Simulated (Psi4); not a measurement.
# UMP3/cc-pVTZ run of NO2 (nitrogen dioxide)

Aim: the vertical doublet–quartet gap of NO2 (nitrogen dioxide) at UMP3/cc-pVTZ, from 2 runs. 

The calculation is run with Psi4 1.11.

1 further run of the same task is left out (set aside as unsound or not needed).

**What is known from experiment.**

Nitrogen dioxide is a bent molecule. In the gas phase, a compiled structure gives an N–O bond length of 1.188 ± 0.005 Å and an O–N–O angle of 134.10 ± 0.25° [4].

Its compiled enthalpy of formation from the elements, for the ideal gas at 0 K, is 8.59 ± 0.2 kcal/mol [1]. At 298 K, reference works give 34.23 ± 0.5 kJ/mol [2] and 7.93 kcal/mol [3]. The second of these is about 33 kJ/mol, so the two differ by roughly 1 kJ/mol, more than the uncertainty attached to the first. The molar heat capacity of the gas at constant volume is listed as 6.9 cal/(mol K) at room temperature [8].

The first adiabatic ionisation energy is 9.586 ± 0.002 eV [6] and the electron affinity 2.273 eV [7], both compiled values. The gas-phase proton affinity is tabulated as 591.0 kJ/mol [5]. For the oxygen 1s level, a compilation of gas-phase photoelectron data gives a binding energy of 541.3 eV [11].

The permanent electric dipole moment is listed as 0.316 × 10⁻¹⁸ esu cm, and the mean polarisability volume as 30.2 × 10⁻²⁵ cm³ [9].

In the near infrared, the ν₁+3ν₃ combination band of the main isotopologue, ¹⁶O¹⁴N¹⁶O, is centred at 5984.7 cm⁻¹, a value quoted from earlier work [10]. The same band of ¹⁸O¹⁴N¹⁸O was first observed at 5854 cm⁻¹, with a Fourier-transform spectrometer coupled to an optical cavity that lengthens the absorption path [10]. That measurement was made at room temperature on a gas mixture at a total pressure of 8.2 mbar, prepared by oxygen exchange between NO₂ and H₂¹⁸O [10]. Replacing both oxygen atoms thus lowers the band centre by about 131 cm⁻¹. Because of anharmonicity, both centres lie below the corresponding sums of harmonic wavenumbers.

Sources

[1] a printed reference work, on enthalpies of formation of small gas molecules
[2] a printed reference work, on thermodynamic properties of minerals and nitrogen compounds
[3] a printed reference work, on thermochemical properties of nickel, niobium and nitrogen compounds
[4] a printed reference work, on bond lengths and angles of inorganic molecules
[5] a printed reference work, on gas-phase proton affinities and ionisation energies
[6] a printed reference work, on ionisation energies of gas-phase atoms and small molecules
[7] a printed reference work, on electron affinities and ionization of atoms and molecules
[8] a printed reference work, on kinetic theory and specific heats of gases
[9] a printed reference work, on physical properties of adsorbate gases and vapors
[10] "Experimental observation of the ν1+3ν3 combination bands of 16O14N18O and 18O14N18O in the near infrared spectral region" (2024, doi:10.1016/j.heliyon.2024.e24853)
[11] a printed reference work, on core-level binding energies from photoelectron spectroscopy

The runs below aren't set against these values.

### 1 Starting point

NO2: 3 atoms, total charge 0, spin state doublet. SMILES: `[O]N=O`. The coordinates come from a PBE0-D4/def2-TZVP relaxation.

Bond lengths: O1–N2 1.183 Å, N2–O3 1.183 Å. Angles: O1–N2–O3 134.8°.

### 2 A single-point energy at UMP3/cc-pVTZ

File calc.inp:

```
memory 1.6 GB

molecule m {
  0 2
  O      0.209760    -1.082190     0.000620
  N     -0.265470    -0.009110    -0.145890
  O      0.055690     1.091300     0.145270
  symmetry c1
}

set {
  reference uhf
  puream true
  e_convergence 1e-09
  d_convergence 1e-08
  scf_type pk
  num_frozen_docc 3
  maxiter 100
  mp_type conv
}

e, wfn = energy("mp3/cc-pVTZ", return_wfn=True)
```

The run is started by

```sh
psi4 calc.inp calc.out -n 1
```

calc.out:

```text
[...]
  Running in c1 symmetry.
[...]
  Nuclear repulsion =   65.620562169471725
[...]
  Multiplicity = 2
[...]
  Nalpha       = 12
  Nbeta        = 11
[...]
    Number of basis functions: 90
[...]
   @UHF iter   1:  -204.01046997759593   -4.60958e-01   5.85975e-03 DIIS/ADIIS
[...]
   @UHF iter  16:  -204.11274469375513   -8.18545e-12   6.49892e-09 DIIS
[...]
   @S^2 Observed:                7.691570219E-01
[...]
    Orbital Energies [Eh]
    ---------------------
    Alpha Occupied:
       1A    -20.683120     2A    -20.683070     3A    -15.874976
       4A     -1.687416     5A     -1.505309     6A     -0.967369
       7A     -0.839460     8A     -0.805923     9A     -0.770681
      10A     -0.596586    11A     -0.528700    12A     -0.497007
    Alpha Virtual:
      13A      0.085394    14A      0.377602    15A      0.429221
      16A      0.540748    17A      0.565694    18A      0.592989
      19A      0.670245    20A      0.734883    21A      0.779439
      22A      0.795025    23A      0.819505    24A      0.845937
      25A      0.848716    26A      1.120579    27A      1.121781
[...]
  @UHF Final Energy:  -204.11274469375513
   => Energetics <=
    Nuclear Repulsion Energy =             65.6205621694717252
    One-Electron Energy =                -409.5949572181651774
    Two-Electron Energy =                 139.8616503549383197
    Total Energy =                       -204.1127446937551326
  UHF NO Occupations:
  HONO-2 :   10  A 1.9969964
  HONO-1 :   11  A 1.9946319
[...]
 Multipole Moments:
 ------------------------------------------------------------------------------------
     Multipole            Electronic (a.u.)      Nuclear  (a.u.)        Total (a.u.)
 ------------------------------------------------------------------------------------
 L = 1.  Multiply by 2.5417464519 to convert [e a0] to [Debye]
 Dipole X            :         -0.2686503            0.0022473           -0.2664030
 Dipole Y            :         -0.0081251            0.0000679           -0.0080573
 Dipole Z            :          0.0000000            0.0000000            0.0000000
 Magnitude           :                                                    0.2665248
[...]
	SCS-MP2 Total Energy (a.u.)        :  -204.75317850353025
	SOS-MP2 Total Energy (a.u.)        :  -204.74049746005110
[...]
	SOS-PI-MP2 Total Energy (a.u.)     :  -204.78878613438155
[...]
	MP2 Total Energy (a.u.)            :  -204.77854059048860
[...]
	SCS-MP3 Total Energy (a.u.)        :  -204.74676830449852
[...]
	MP3 Total Energy (a.u.)            :  -204.75289979436167
[...]
```

It took 11 s on 1 thread of AMD EPYC 9R45 (Zen 5), shared host; peak memory 0.84 GiB.

### 3 The quartet

File job.py:

```python
import psi4

psi4.set_memory(1600000000)
psi4.set_num_threads(1)
psi4.set_output_file('run.log', False)

mol = psi4.geometry("""
0 4
O      0.39638895    -2.04504271     0.00117163
N     -0.50166559    -0.01721540    -0.27569214
O      0.10523885     2.06225812     0.27452051
units au
symmetry c1
no_reorient
no_com
""")

psi4.set_options({
    'basis': 'cc-pVTZ',
    'reference': 'uhf',
    'puream': True,
    'e_convergence': 1e-09,
    'd_convergence': 1e-08,
    'scf_type': 'pk',
    'num_frozen_docc': 3,
    'maxiter': 100,
    'mp_type': 'conv',
})

e = psi4.energy("mp3")
print(f'total energy {e:.8f} hartree = {e * 27.211386:.5f} eV')
```

The run is started by

```sh
python job.py
```

run.log:

```text
[...]
  Running in c1 symmetry.
[...]
  Nuclear repulsion =   65.620562330016966
[...]
  Multiplicity = 4
[...]
  Nalpha       = 13
  Nbeta        = 10
[...]
    Number of basis functions: 90
[...]
   @UHF iter   1:  -203.93344626054218   -3.83934e-01   3.97002e-03 ADIIS/DIIS
[...]
   @UHF iter  16:  -204.01743291121238   -1.25056e-12   5.83389e-09 DIIS
[...]
   @S^2 Observed:                3.793059743E+00
[...]
    Orbital Energies [Eh]
    ---------------------
    Alpha Occupied:
       1A    -20.716286     2A    -20.716262     3A    -15.718354
       4A     -1.706302     5A     -1.545957     6A     -0.999616
       7A     -0.859461     8A     -0.854407     9A     -0.828777
      10A     -0.691440    11A     -0.668907    12A     -0.497405
      13A     -0.379520
    Alpha Virtual:
      14A      0.362974    15A      0.427086    16A      0.569788
      17A      0.579513    18A      0.589694    19A      0.675241
      20A      0.715087    21A      0.755743    22A      0.783854
      23A      0.803357    24A      0.817033    25A      0.849467
[...]
  @UHF Final Energy:  -204.01743291121238
   => Energetics <=
    Nuclear Repulsion Energy =             65.6205623300169663
    One-Electron Energy =                -409.7676317555426522
    Two-Electron Energy =                 140.1296365143132903
    Total Energy =                       -204.0174329112123814
  UHF NO Occupations:
  HONO-2 :   11  A 1.0000000
  HONO-1 :   12  A 1.0000000
[...]
 Multipole Moments:
 ------------------------------------------------------------------------------------
     Multipole            Electronic (a.u.)      Nuclear  (a.u.)        Total (a.u.)
 ------------------------------------------------------------------------------------
 L = 1.  Multiply by 2.5417464519 to convert [e a0] to [Debye]
 Dipole X            :         -0.4716017            0.5013633            0.0297616
 Dipole Y            :         -0.0161881            0.0172155            0.0010274
 Dipole Z            :         -0.2593355            0.2756921            0.0163566
 Magnitude           :                                                    0.0339756
[...]
	SCS-MP2 Total Energy (a.u.)        :  -204.55749478463107
	SOS-MP2 Total Energy (a.u.)        :  -204.54727628554551
[...]
	SOS-PI-MP2 Total Energy (a.u.)     :  -204.58803346818652
[...]
	MP2 Total Energy (a.u.)            :  -204.57793178280227
[...]
	SCS-MP3 Total Energy (a.u.)        :  -204.56089807611937
[...]
	MP3 Total Energy (a.u.)            :  -204.59154494875548
[...]
```

On the terminal:

```text
total energy -204.59154495 hartree = -5567.21950 eV
```

Wall time 11 s (1 thread of AMD EPYC 9R45 (Zen 5), shared host); peak memory 0.86 GiB.

### 4 What came out

Level: UMP3/cc-pVTZ, 3 core orbitals frozen.

```
                                                           quantity          value
                                              doublet: total energy  -204.75290 Eh
doublet: HOMO energy (Hartree–Fock orbitals) (highest over α and β)      -13.51 eV
 doublet: LUMO energy (Hartree–Fock orbitals) (lowest over α and β)        1.24 eV
               doublet: correlation energy (3 core orbitals frozen)     -640.2 mEh
                         doublet: ⟨S²⟩ of the reference determinant          0.769
                                              quartet: total energy  -204.59154 Eh
quartet: HOMO energy (Hartree–Fock orbitals) (highest over α and β)      -10.33 eV
 quartet: LUMO energy (Hartree–Fock orbitals) (lowest over α and β)        0.06 eV
               quartet: correlation energy (3 core orbitals frozen)     -574.1 mEh
                         quartet: ⟨S²⟩ of the reference determinant          3.793
                   vertical energy of the quartet above the doublet       4.391 eV
```

**Reading.** At this shape the quartet lies 4.39 eV (424 kJ/mol) above the doublet.
